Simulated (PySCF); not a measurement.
# CO: magnetic properties

What do calculations give for the magnetic properties of CO (`[C-]#[O+]`)?

Programs: PySCF 2.14.0, with routines of our own; each step states its level. All values are computed. Atoms count from 0.

**What is known from experiment.**

Term energies are counted from the lowest rovibrational level of $X\,^1\Sigma^+$.

For $^{13}\mathrm{C}^{17}\mathrm{O}$, Fourier-transform emission and vacuum-ultraviolet absorption spectra place the $v=0$ levels of $A\,^1\Pi$, $B\,^1\Sigma^+$ and $C\,^1\Sigma^+$ at $64757.7221 \pm 0.0010$, $86917.1236 \pm 0.0014$ and $91918.9416 \pm 0.0017\ \mathrm{cm^{-1}}$, the errors being one standard deviation of the fit only [3]. The absolute accuracy of the $B$ and $C$ energies is no better than $0.04\ \mathrm{cm^{-1}}$. The energy of $A\,^1\Pi$ between potential minima lies roughly $300\ \mathrm{cm^{-1}}$ above its $v=0$ term value, because the zero-point energy falls on excitation.

For $^{12}\mathrm{C}^{16}\mathrm{O}$, absorption and laser data give $A\,^1\Pi$ levels at $67675.9408 \pm 0.0006$ ($v=2$), $69088.368 \pm 0.018$ ($v=3$) and $70465.956 \pm 0.007\ \mathrm{cm^{-1}}$ ($v=4$) [6]. The successive spacings, $1412.43$ and $1377.59\ \mathrm{cm^{-1}}$, test an anharmonic potential curve rather than a harmonic frequency.

All these $A\,^1\Pi$ energies are deperturbed: the mixing with neighbouring states has been removed in a fit. They therefore compare with a calculation of the uncoupled state, not directly with observed lines. The mixing matters, since $I\,^1\Sigma^-$ ($v=3$) lies at $67696.79 \pm 0.03\ \mathrm{cm^{-1}}$ [6], only $21\ \mathrm{cm^{-1}}$ above $A\,^1\Pi$ ($v=2$).

The rotational constants of $^{13}\mathrm{C}^{17}\mathrm{O}$ include $1.493035 \pm 0.000018$ and $1.472586 \pm 0.000016\ \mathrm{cm^{-1}}$ for deperturbed $A\,^1\Pi$ with $v=0$ and $1$, and $1.8132349 \pm 0.0000093$ and $1.8095821 \pm 0.0000082\ \mathrm{cm^{-1}}$ for the $v=0$ levels of $B\,^1\Sigma^+$ and $C\,^1\Sigma^+$ [3]. They are to be compared with calculated $B_v$, using the masses of this isotopologue, and not with $B_e$.

For $d\,^3\Delta$ ($v=4$) in $^{12}\mathrm{C}^{16}\mathrm{O}$, absorption by gas at 900 K gives a spin-orbit constant of $-16.52 \pm 0.01\ \mathrm{cm^{-1}}$ and a spin-spin constant of $1.15 \pm 0.03\ \mathrm{cm^{-1}}$, from a fit that held the $A\,^1\Pi$ term energies and rotational constants at earlier values [1]. Both are effective parameters of that fit.

Higher up, laser photodissociation of $^{13}\mathrm{C}^{16}\mathrm{O}$ in a supersonic beam gives a band head at $107201.3 \pm 1.5\ \mathrm{cm^{-1}}$ for the $(5p\sigma)\,^1\Sigma^+$ state and an $R(0)$ line at $107291.4 \pm 1.5\ \mathrm{cm^{-1}}$ for $(5p\pi)\,^1\Pi$, both with $v'=0$ [5]. Neither is a vertical excitation energy.

The thermochemical values come from reference works and serve as general checks. At 298 K they are a formation enthalpy of $-110.54\ \mathrm{kJ/mol}$ [2], a combustion enthalpy of $-283.0\ \mathrm{kJ}$ per mole of CO [8] and a dissociation enthalpy of $256.9\ \mathrm{kcal/mol}$ [4], which is not a well depth. The standard entropy is $197.6\ \mathrm{J/(mol\,K)}$ [7].

The stretching band at $2090\ \mathrm{cm^{-1}}$ belongs to $\mathrm{C}^{18}\mathrm{O}$ formed in an electron-irradiated $^{13}\mathrm{C}^{18}\mathrm{O}{:}\mathrm{CS_2}$ ice at 7 K [9]. It is an anharmonic fundamental of a molecule in a solid, and so only an approximate guide to the free one.

Sources

[1] "VUV-synchrotron absorption studies of N$_2$ and CO at 900 K" (2015, arXiv:1501.03195)
[2] a printed reference work, on heat capacity and heats of formation for combustion
[3] "Fourier-transform spectroscopy of $^{13}$C$^{17}$O and deperturbation analysis of the A$^1\Pi$ ($\nu$ = 0 - 3) levels" (2022, arXiv:2204.11466)
[4] a printed reference work, on bond dissociation energies of gaseous molecules
[5] "Strong and selective isotope effect in the vacuum ultraviolet photodissociation branching ratios of carbon monoxide" (2019, doi:10.1038/s41467-019-11086-z)
[6] "Spectroscopy and perturbation analysis of the CO A$^1\Pi-$X$^1\Sigma^+$ (2,0), (3,0) and (4,0) bands" (2015, arXiv:1510.02509)
[7] a printed reference work, on thermochemical and physical properties of inorganic compounds
[8] a printed reference work, on standard thermochemical data of inorganic and organic substances
[9] "Ice origins of OCS and chemistry of CS2-bearing ice mantles" (2024, arXiv:2410.07736)

The runs below aren't set against these values.

### Step 1. The starting structure

2 atoms, charge 0, multiplicity 1; geometry from: GFN2-xTB.

### Step 2. Geometry optimisation at PBE0-D3(BJ)/def2-SVP

The job: settings as JSON, then the geometry in Å.

```
{"job": {"xc": "PBE0", "basis": "def2-SVP", "d3": "d3bj", "grid": 1, "kind": "geom"}, "charge": 0, "multiplicity": 1}
C      0.565010    -0.003012    -0.002697
O     -0.562253     0.004281    -0.011452
```

Run with:

```sh
> OMP_NUM_THREADS=1 python excited_run.py task.json out
```

This one command runs all jobs of the session in turn.

The log of the run:

```text
step   0  E = -113.09639520  max force = 0.001932
step   1  E = -113.09639654  max force = 0.000106
optimisation converged
```

It took 0.65 s on 1 thread of Arm Neoverse V1, shared host; peak memory 0.23 GiB.

Relaxation path:

| step | energy from step 0 (eV) | largest force component (eV/Å) |
| --- | --- | --- |
| 0 | 0.0000 | 0.0993 |
| 1 | 0.0000 | 0.0055 |

The bond:

| bond | before (Å) | after (Å) | change (Å) |
| --- | --- | --- | --- |
| C0–O1 | 1.127 | 1.128 | +0.001 |

The end geometry:

| atom | x (Å) | y (Å) | z (Å) |
| --- | --- | --- | --- |
| C0 | 0.5652 | -0.0030 | -0.0035 |
| O1 | -0.5628 | 0.0041 | -0.0120 |

| at the end point | value |
| --- | --- |
| point group (found at 0.08 Å tolerance) | Cinfv |
| rotational constants (GHz, main isotopes) | 57.919, 57.919 |
| dipole moment (D) | 0.21 |

### Step 3. Magnetic properties: GIAO B3LYP/aug-pcSseg-1

The job: settings as JSON, then the geometry in Å.

```
{"job": {"kind": "mag", "xc": "B3LYP", "basis": "aug-pcSseg-1", "isotopologues": 0}, "charge": 0, "multiplicity": 1}
C      0.508695    -0.002682    -0.003145
O     -0.506562     0.003695    -0.010813
```

With the program's defaults for keys left out, this is: GIAO B3LYP/aug-pcSseg-1 magnetisability, rotational g tensor and spin-rotation constants, non-relativistic, gas phase.

The log of the run:

```text
coarse grid: 2176 points
cycle   1  E = -113.2042657955  dE =  4.603e-01  |g| = 5.299e-01  |ddm| = 1.280e+00
cycle   2  E = -113.0831487477  dE =  1.211e-01  |g| = 9.813e-01  |ddm| = 5.680e-01
cycle   3  E = -113.2467163456  dE = -1.636e-01  |g| = 6.967e-02  |ddm| = 4.268e-01
cycle   4  E = -113.2477891954  dE = -1.073e-03  |g| = 1.020e-02  |ddm| = 5.388e-02
cycle   5  E = -113.2478127027  dE = -2.351e-05  |g| = 1.296e-03  |ddm| = 7.829e-03
cycle   6  E = -113.2478130187  dE = -3.160e-07  |g| = 1.040e-04  |ddm| = 8.315e-04
final grid: 22416 points
cycle   7  E = -113.2742170849  dE = -2.445e-06  |g| = 4.019e-03  |ddm| = 6.814e-03
cycle   8  E = -113.2742097244  dE =  7.361e-06  |g| = 7.712e-03  |ddm| = 4.699e-03
cycle   9  E = -113.2742197197  dE = -9.995e-06  |g| = 8.753e-05  |ddm| = 3.202e-03
cycle  10  E = -113.2742197213  dE = -1.571e-09  |g| = 1.877e-05  |ddm| = 6.376e-05
cycle  11  E = -113.2742197214  dE = -5.392e-11  |g| = 4.613e-06  |ddm| = 9.652e-06
converged SCF energy = -113.2742197214

Magnetisability tensor (1e-30 J/T^2)
     -295.52        0.61       -0.73
        0.61     -198.90        0.00
       -0.73        0.00     -198.91
isotropic -231.11   principal values    -295.53   -198.90   -198.90
isotropic susceptibility -13.918 1e-6 cm^3/mol

Inertial axes            a          b          c
rot. const./GHz           -    71.5055    71.5055
chi total           -17.797    -11.978    -11.978
chi diamagnetic     -17.797    -34.763    -34.763
chi paramagnetic      0.000     22.785     22.785
quadrupole/D A       -2.232      1.116      1.116
g nuclear                 -     0.5037     0.5037
g electronic              -    -0.7654    -0.7654
g total                   -    -0.2617    -0.2617

Spin-rotation constants (kHz, H = +C I.J)
atom  isotope        aa         bb         cc
  0    13C*           -     36.102     36.102
  1    17O*           -    -32.781    -32.781
* in the singly substituted isotopologue
```

Wall time 0.9 s (1 thread of Arm Neoverse V1, shared host); peak memory 0.27 GiB.

All coordinates were scaled by 0.9, so these values belong to a distorted geometry and are kept out of the summary.

### Step 4. Magnetic properties: GIAO B3LYP/aug-pcSseg-1

The job: settings as JSON, then the geometry in Å.

```
{"job": {"kind": "mag", "xc": "B3LYP", "basis": "aug-pcSseg-1", "isotopologues": 0}, "charge": 0, "multiplicity": 1}
C      0.531304    -0.002801    -0.003284
O     -0.529076     0.003859    -0.011293
```

With the program's defaults for keys left out, this is: GIAO B3LYP/aug-pcSseg-1 magnetisability, rotational g tensor and spin-rotation constants, non-relativistic, gas phase.

The log of the run:

```text
coarse grid: 2176 points
cycle   1  E = -113.2256519091  dE =  3.415e-01  |g| = 5.382e-01  |ddm| = 1.260e+00
cycle   2  E = -113.0444441141  dE =  1.812e-01  |g| = 1.138e+00  |ddm| = 6.379e-01
cycle   3  E = -113.2721986031  dE = -2.278e-01  |g| = 5.309e-02  |ddm| = 4.886e-01
cycle   4  E = -113.2728517352  dE = -6.531e-04  |g| = 1.117e-02  |ddm| = 4.790e-02
cycle   5  E = -113.2728809028  dE = -2.917e-05  |g| = 1.547e-03  |ddm| = 8.515e-03
cycle   6  E = -113.2728813400  dE = -4.372e-07  |g| = 1.535e-04  |ddm| = 9.242e-04
final grid: 22416 points
cycle   7  E = -113.3001758872  dE = -3.267e-06  |g| = 4.883e-03  |ddm| = 8.488e-03
cycle   8  E = -113.3001620229  dE =  1.386e-05  |g| = 1.021e-02  |ddm| = 6.031e-03
cycle   9  E = -113.3001799371  dE = -1.791e-05  |g| = 6.327e-05  |ddm| = 4.219e-03
cycle  10  E = -113.3001799381  dE = -9.154e-10  |g| = 3.264e-05  |ddm| = 5.229e-05
cycle  11  E = -113.3001799382  dE = -1.929e-10  |g| = 3.690e-06  |ddm| = 1.696e-05
converged SCF energy = -113.3001799382

Magnetisability tensor (1e-30 J/T^2)
     -298.99        0.70       -0.85
        0.70     -186.78        0.01
       -0.85        0.01     -186.78
isotropic -224.18   principal values    -299.00   -186.77   -186.77
isotropic susceptibility -13.501 1e-6 cm^3/mol

Inertial axes            a          b          c
rot. const./GHz           -    65.5493    65.5493
chi total           -18.006    -11.248    -11.248
chi diamagnetic     -18.006    -36.258    -36.258
chi paramagnetic      0.000     25.010     25.010
quadrupole/D A       -2.145      1.073      1.073
g nuclear                 -     0.5037     0.5037
g electronic              -    -0.7702    -0.7702
g total                   -    -0.2665    -0.2665

Spin-rotation constants (kHz, H = +C I.J)
atom  isotope        aa         bb         cc
  0    13C*           -     35.713     35.713
  1    17O*           -    -32.740    -32.740
* in the singly substituted isotopologue
```

Wall time 0.59 s (1 thread of Arm Neoverse V1, shared host); peak memory 0.27 GiB.

All coordinates were scaled by 0.94, so these values belong to a distorted geometry and are kept out of the summary.

### Step 5. Magnetic properties: GIAO B3LYP/aug-pcSseg-1

The job: settings as JSON, then the geometry in Å.

```
{"job": {"kind": "mag", "xc": "B3LYP", "basis": "aug-pcSseg-1", "isotopologues": 0}, "charge": 0, "multiplicity": 1}
C      0.548260    -0.002891    -0.003389
O     -0.545962     0.003982    -0.011654
```

With the program's defaults for keys left out, this is: GIAO B3LYP/aug-pcSseg-1 magnetisability, rotational g tensor and spin-rotation constants, non-relativistic, gas phase.

The log of the run:

```text
coarse grid: 2176 points
cycle   1  E = -113.2298028506  dE =  2.665e-01  |g| = 5.552e-01  |ddm| = 1.247e+00
cycle   2  E = -112.9819647704  dE =  2.478e-01  |g| = 1.290e+00  |ddm| = 7.128e-01
cycle   3  E = -113.2817124884  dE = -2.997e-01  |g| = 4.288e-02  |ddm| = 5.499e-01
cycle   4  E = -113.2821485255  dE = -4.360e-04  |g| = 1.151e-02  |ddm| = 4.469e-02
cycle   5  E = -113.2821804528  dE = -3.193e-05  |g| = 1.787e-03  |ddm| = 8.910e-03
cycle   6  E = -113.2821810167  dE = -5.639e-07  |g| = 1.981e-04  |ddm| = 9.763e-04
final grid: 22416 points
cycle   7  E = -113.3097213303  dE = -2.909e-06  |g| = 5.212e-03  |ddm| = 9.564e-03
cycle   8  E = -113.3097025274  dE =  1.880e-05  |g| = 1.161e-02  |ddm| = 6.751e-03
cycle   9  E = -113.3097260510  dE = -2.352e-05  |g| = 6.242e-05  |ddm| = 4.791e-03
cycle  10  E = -113.3097260518  dE = -7.987e-10  |g| = 3.370e-05  |ddm| = 4.911e-05
cycle  11  E = -113.3097260520  dE = -1.955e-10  |g| = 4.778e-06  |ddm| = 1.537e-05
converged SCF energy = -113.3097260520

Magnetisability tensor (1e-30 J/T^2)
     -301.51        0.79       -0.95
        0.79     -175.98        0.01
       -0.95        0.01     -175.98
isotropic -217.82   principal values    -301.52   -175.97   -175.97
isotropic susceptibility -13.118 1e-6 cm^3/mol

Inertial axes            a          b          c
rot. const./GHz           -    61.5574    61.5574
chi total           -18.158    -10.597    -10.597
chi diamagnetic     -18.158    -37.407    -37.407
chi paramagnetic      0.000     26.809     26.809
quadrupole/D A       -2.073      1.036      1.036
g nuclear                 -     0.5037     0.5037
g electronic              -    -0.7753    -0.7753
g total                   -    -0.2716    -0.2716

Spin-rotation constants (kHz, H = +C I.J)
atom  isotope        aa         bb         cc
  0    13C*           -     35.517     35.517
  1    17O*           -    -32.889    -32.889
* in the singly substituted isotopologue
```

Run time: 0.58 s. Hardware: 1 thread of Arm Neoverse V1, shared host; peak memory 0.27 GiB.

All coordinates were scaled by 0.97, so these values belong to a distorted geometry and are kept out of the summary.

### Step 6. Magnetic properties: GIAO B3LYP/aug-pcSseg-1

The job: settings as JSON, then the geometry in Å.

```
{"job": {"kind": "mag", "xc": "B3LYP", "basis": "aug-pcSseg-1", "isotopologues": 0}, "charge": 0, "multiplicity": 1}
C      0.559565    -0.002950    -0.003459
O     -0.557219     0.004064    -0.011894
```

Level: GIAO B3LYP/aug-pcSseg-1 magnetisability, rotational g tensor and spin-rotation constants, non-relativistic, gas phase.

The log of the run:

```text
coarse grid: 2176 points
cycle   1  E = -113.2279271879  dE =  2.226e-01  |g| = 5.708e-01  |ddm| = 1.239e+00
cycle   2  E = -112.9211287607  dE =  3.068e-01  |g| = 1.409e+00  |ddm| = 7.729e-01
cycle   3  E = -113.2844894689  dE = -3.634e-01  |g| = 3.738e-02  |ddm| = 5.984e-01
cycle   4  E = -113.2848229751  dE = -3.335e-04  |g| = 1.136e-02  |ddm| = 4.323e-02
cycle   5  E = -113.2848544670  dE = -3.149e-05  |g| = 1.966e-03  |ddm| = 8.979e-03
cycle   6  E = -113.2848551416  dE = -6.746e-07  |g| = 2.377e-04  |ddm| = 1.022e-03
final grid: 22416 points
cycle   7  E = -113.3123328353  dE = -1.933e-06  |g| = 5.306e-03  |ddm| = 9.380e-03
cycle   8  E = -113.3123109936  dE =  2.184e-05  |g| = 1.232e-02  |ddm| = 7.114e-03
cycle   9  E = -113.3123377882  dE = -2.679e-05  |g| = 6.048e-05  |ddm| = 5.088e-03
cycle  10  E = -113.3123377889  dE = -7.289e-10  |g| = 2.858e-05  |ddm| = 4.698e-05
converged SCF energy = -113.3123377889

Magnetisability tensor (1e-30 J/T^2)
     -303.15        0.85       -1.02
        0.85     -167.96        0.01
       -1.02        0.01     -167.96
isotropic -213.02   principal values    -303.16   -167.95   -167.95
isotropic susceptibility -12.828 1e-6 cm^3/mol

Inertial axes            a          b          c
rot. const./GHz           -    59.0953    59.0953
chi total           -18.257    -10.114    -10.114
chi diamagnetic     -18.257    -38.185    -38.185
chi paramagnetic      0.000     28.071     28.071
quadrupole/D A       -2.021      1.010      1.010
g nuclear                 -     0.5037     0.5037
g electronic              -    -0.7793    -0.7793
g total                   -    -0.2756    -0.2756

Spin-rotation constants (kHz, H = +C I.J)
atom  isotope        aa         bb         cc
  0    13C*           -     35.425     35.425
  1    17O*           -    -33.064    -33.064
* in the singly substituted isotopologue
```

It took 0.56 s on 1 thread of Arm Neoverse V1, shared host; peak memory 0.27 GiB.

All coordinates were scaled by 0.99, so these values belong to a distorted geometry and are kept out of the summary.

### Step 7. Magnetic properties: GIAO B3LYP/aug-pcSseg-1

The job: settings as JSON, then the geometry in Å.

```
{"job": {"kind": "mag", "xc": "B3LYP", "basis": "aug-pcSseg-1", "isotopologues": 0}, "charge": 0, "multiplicity": 1}
C      0.570869    -0.003010    -0.003529
O     -0.568475     0.004146    -0.012134
```

With the program's defaults for keys left out, this is: GIAO B3LYP/aug-pcSseg-1 magnetisability, rotational g tensor and spin-rotation constants, non-relativistic, gas phase.

The log of the run:

```text
coarse grid: 2176 points
cycle   1  E = -113.2227952339  dE =  1.834e-01  |g| = 5.892e-01  |ddm| = 1.232e+00
cycle   2  E = -112.8420168339  dE =  3.808e-01  |g| = 1.544e+00  |ddm| = 8.409e-01
cycle   3  E = -113.2848693406  dE = -4.429e-01  |g| = 3.317e-02  |ddm| = 6.532e-01
cycle   4  E = -113.2851288249  dE = -2.595e-04  |g| = 1.115e-02  |ddm| = 4.250e-02
cycle   5  E = -113.2851590981  dE = -3.027e-05  |g| = 2.119e-03  |ddm| = 8.959e-03
cycle   6  E = -113.2851598877  dE = -7.897e-07  |g| = 2.924e-04  |ddm| = 1.093e-03
final grid: 22416 points
cycle   7  E = -113.3124422432  dE = -6.124e-07  |g| = 5.356e-03  |ddm| = 8.568e-03
cycle   8  E = -113.3124173557  dE =  2.489e-05  |g| = 1.296e-02  |ddm| = 7.446e-03
cycle   9  E = -113.3124473419  dE = -2.999e-05  |g| = 5.844e-05  |ddm| = 5.358e-03
cycle  10  E = -113.3124473426  dE = -6.911e-10  |g| = 2.073e-05  |ddm| = 4.735e-05
converged SCF energy = -113.3124473426

Magnetisability tensor (1e-30 J/T^2)
     -304.75        0.91       -1.10
        0.91     -159.27        0.01
       -1.10        0.01     -159.27
isotropic -207.77   principal values    -304.77   -159.27   -159.27
isotropic susceptibility -12.512 1e-6 cm^3/mol

Inertial axes            a          b          c
rot. const./GHz           -    56.7782    56.7782
chi total           -18.353     -9.591     -9.591
chi diamagnetic     -18.353    -38.973    -38.973
chi paramagnetic      0.000     29.382     29.382
quadrupole/D A       -1.966      0.983      0.983
g nuclear                 -     0.5037     0.5037
g electronic              -    -0.7837    -0.7837
g total                   -    -0.2800    -0.2800

Spin-rotation constants (kHz, H = +C I.J)
atom  isotope        aa         bb         cc
  0    13C*           -     35.360     35.360
  1    17O*           -    -33.294    -33.294
* in the singly substituted isotopologue
```

Wall time 0.56 s (1 thread of Arm Neoverse V1, shared host); peak memory 0.27 GiB.

All coordinates were scaled by 1.01, so these values belong to a distorted geometry and are kept out of the summary.

### Step 8. Magnetic properties: GIAO B3LYP/aug-pcSseg-1

The job: settings as JSON, then the geometry in Å.

```
{"job": {"kind": "mag", "xc": "B3LYP", "basis": "aug-pcSseg-1", "isotopologues": 0}, "charge": 0, "multiplicity": 1}
C      0.582174    -0.003069    -0.003599
O     -0.579732     0.004228    -0.012374
```

With the program's defaults for keys left out, this is: GIAO B3LYP/aug-pcSseg-1 magnetisability, rotational g tensor and spin-rotation constants, non-relativistic, gas phase.

The log of the run:

```text
coarse grid: 2176 points
cycle   1  E = -113.2147134873  dE =  1.486e-01  |g| = 6.101e-01  |ddm| = 1.224e+00
cycle   2  E = -112.7414945586  dE =  4.732e-01  |g| = 1.694e+00  |ddm| = 9.164e-01
cycle   3  E = -113.2831592538  dE = -5.417e-01  |g| = 3.064e-02  |ddm| = 7.144e-01
cycle   4  E = -113.2833691780  dE = -2.099e-04  |g| = 1.123e-02  |ddm| = 4.271e-02
cycle   5  E = -113.2833993834  dE = -3.021e-05  |g| = 2.188e-03  |ddm| = 8.959e-03
cycle   6  E = -113.2834002344  dE = -8.510e-07  |g| = 3.697e-04  |ddm| = 1.153e-03
final grid: 22416 points
cycle   7  E = -113.3104163525  dE =  7.517e-07  |g| = 5.427e-03  |ddm| = 7.389e-03
cycle   8  E = -113.3103878740  dE =  2.848e-05  |g| = 1.368e-02  |ddm| = 7.828e-03
cycle   9  E = -113.3104216322  dE = -3.376e-05  |g| = 6.558e-05  |ddm| = 5.664e-03
cycle  10  E = -113.3104216331  dE = -8.224e-10  |g| = 1.879e-05  |ddm| = 5.535e-05
converged SCF energy = -113.3104216331

Magnetisability tensor (1e-30 J/T^2)
     -306.33        0.98       -1.18
        0.98     -149.90        0.01
       -1.18        0.01     -149.91
isotropic -202.05   principal values    -306.34   -149.90   -149.90
isotropic susceptibility -12.167 1e-6 cm^3/mol

Inertial axes            a          b          c
rot. const./GHz           -    54.5945    54.5945
chi total           -18.449     -9.027     -9.027
chi diamagnetic     -18.449    -39.772    -39.772
chi paramagnetic      0.000     30.745     30.745
quadrupole/D A       -1.907      0.954      0.954
g nuclear                 -     0.5037     0.5037
g electronic              -    -0.7886    -0.7886
g total                   -    -0.2848    -0.2848

Spin-rotation constants (kHz, H = +C I.J)
atom  isotope        aa         bb         cc
  0    13C*           -     35.321     35.321
  1    17O*           -    -33.576    -33.576
* in the singly substituted isotopologue
```

Wall time 0.56 s (1 thread of Arm Neoverse V1, shared host); peak memory 0.27 GiB.

All coordinates were scaled by 1.03, so these values belong to a distorted geometry and are kept out of the summary.

(Part 1 of 2 ends here.)
